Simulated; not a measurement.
**Pt: elastic constants**

This session takes Pt and sets out to relax the cell, relax to small forces and stress and compute the elastic constants.

Computed with an electronic-structure code (DFT PBEsol, scalar-relativistic, plane waves, PAW, unless a step's input says otherwise).

### 1 The system as given

The structure is cubic, space group Fm-3m (No. 225). The conventional cell has a = 3.922 Å, b = 3.922 Å, c = 3.922 Å, α = 90.00°, β = 90.00°, γ = 90.00°. Pt (site symmetry m-3m) is surrounded by 12 Pt at 2.77 Å.

As a file:

```
CELL_PARAMETERS angstrom
0.00000 1.96090 1.96090
1.96090 0.00000 1.96090
1.96090 1.96090 0.00000
ATOMIC_POSITIONS crystal
Pt 0.00000 0.00000 0.00000
```

The structure comes from the Crystallography Open Database.

(A quick probe on a coarse mesh, which set the mesh and smearing, is not shown.)

### 3 The relaxation

input.yaml reads:

```yaml
crystal:
  lattice:
    - [0.0, 1.9609, 1.9609]
    - [1.9609, 0.0, 1.9609]
    - [1.9609, 1.9609, 0.0]
  atoms:
    - { symbol: Pt, position: [0.0, 0.0, 0.0] }
basis:
  ecutwfc: 420
kpoints:
  mp_grid: { grid: [18, 18, 18] }
hamiltonian:
  xc: pbesol
scf:
  occupations: { method: gaussian, width: 0.1 }
output:
  forces: true
  stress: true
  eigenvalues: true
relax:
  adjacent_minimum: "off"
  f_tol: 0.005
  max_steps: 80
  cell: { stress_tol: 0.05 }
```

On the command line:

```
dft run input.yaml --threads 1 --pin off --max-ram 2560MiB --backend cpu --events-out ev --progress --plain --runs-dir out
```

The session goes on with these runs: a stricter relaxation, with the smearing for a metal; strained cells: the elastic tensor.

**Question.** What will these runs give? Wanted: relaxed cell; volume; C11, C12, C44; B, G, E; Poisson ratio; Debye temperature.

As calculated:

```
                    quantity                                                                      value
 relaxed cell (conventional)  a = 3.922 Å, b = 3.922 Å, c = 3.922 Å, α = 90.00°, β = 90.00°, γ = 90.00°
        space group (0.01 Å)                                                            Fm-3m (No. 225)
                      volume                                                              15.08 Å³/atom
 C11, C12, C44 (relaxed-ion)                                                           356, 247, 93 GPa
B, G, E (Hill) (relaxed-ion)                                                           283, 75, 206 GPa
 Poisson ratio (relaxed-ion)                                                                       0.38
           Debye temperature                                                                      254 K
```

Relaxation left the volume within 0.5 % of the start. Measured lattice constant a of Pt: 3.9239 Å (300 K; a printed reference work, textbook). This calculation gives 3.922 Å (-0.1 %). That is the cell relaxed with PBEsol, without thermal expansion or zero-point motion. It is stable against strain: the least eigenvalue of C is 93 GPa. B/G = 3.79 lies over 1.75, which by Pugh's rule of thumb suggests ductile behaviour; Young's modulus ranges from about 153 to 251 GPa with direction. Spin-orbit coupling is left out for Pt. In a metal such response values depend on mesh and smearing, which were not converged here.

**Sources of the measured values.**

From a printed reference work, textbook, for a bulk crystal of Pt at 300 K: lattice constant a 3.9239 Å.

Wall-clock times: PBEsol single point, 0.45 s; PBEsol cell relaxation (2 runs), 4.6 to 9.9 s each; PBEsol elastic-constant run, 83 s. They ran on one thread of AMD EPYC 9R45 (Zen 5) or Intel Xeon Platinum 8488C (Sapphire Rapids), where recorded. Each time covers all that its run computed. Some hosts were shared with other jobs. The program was a development build.
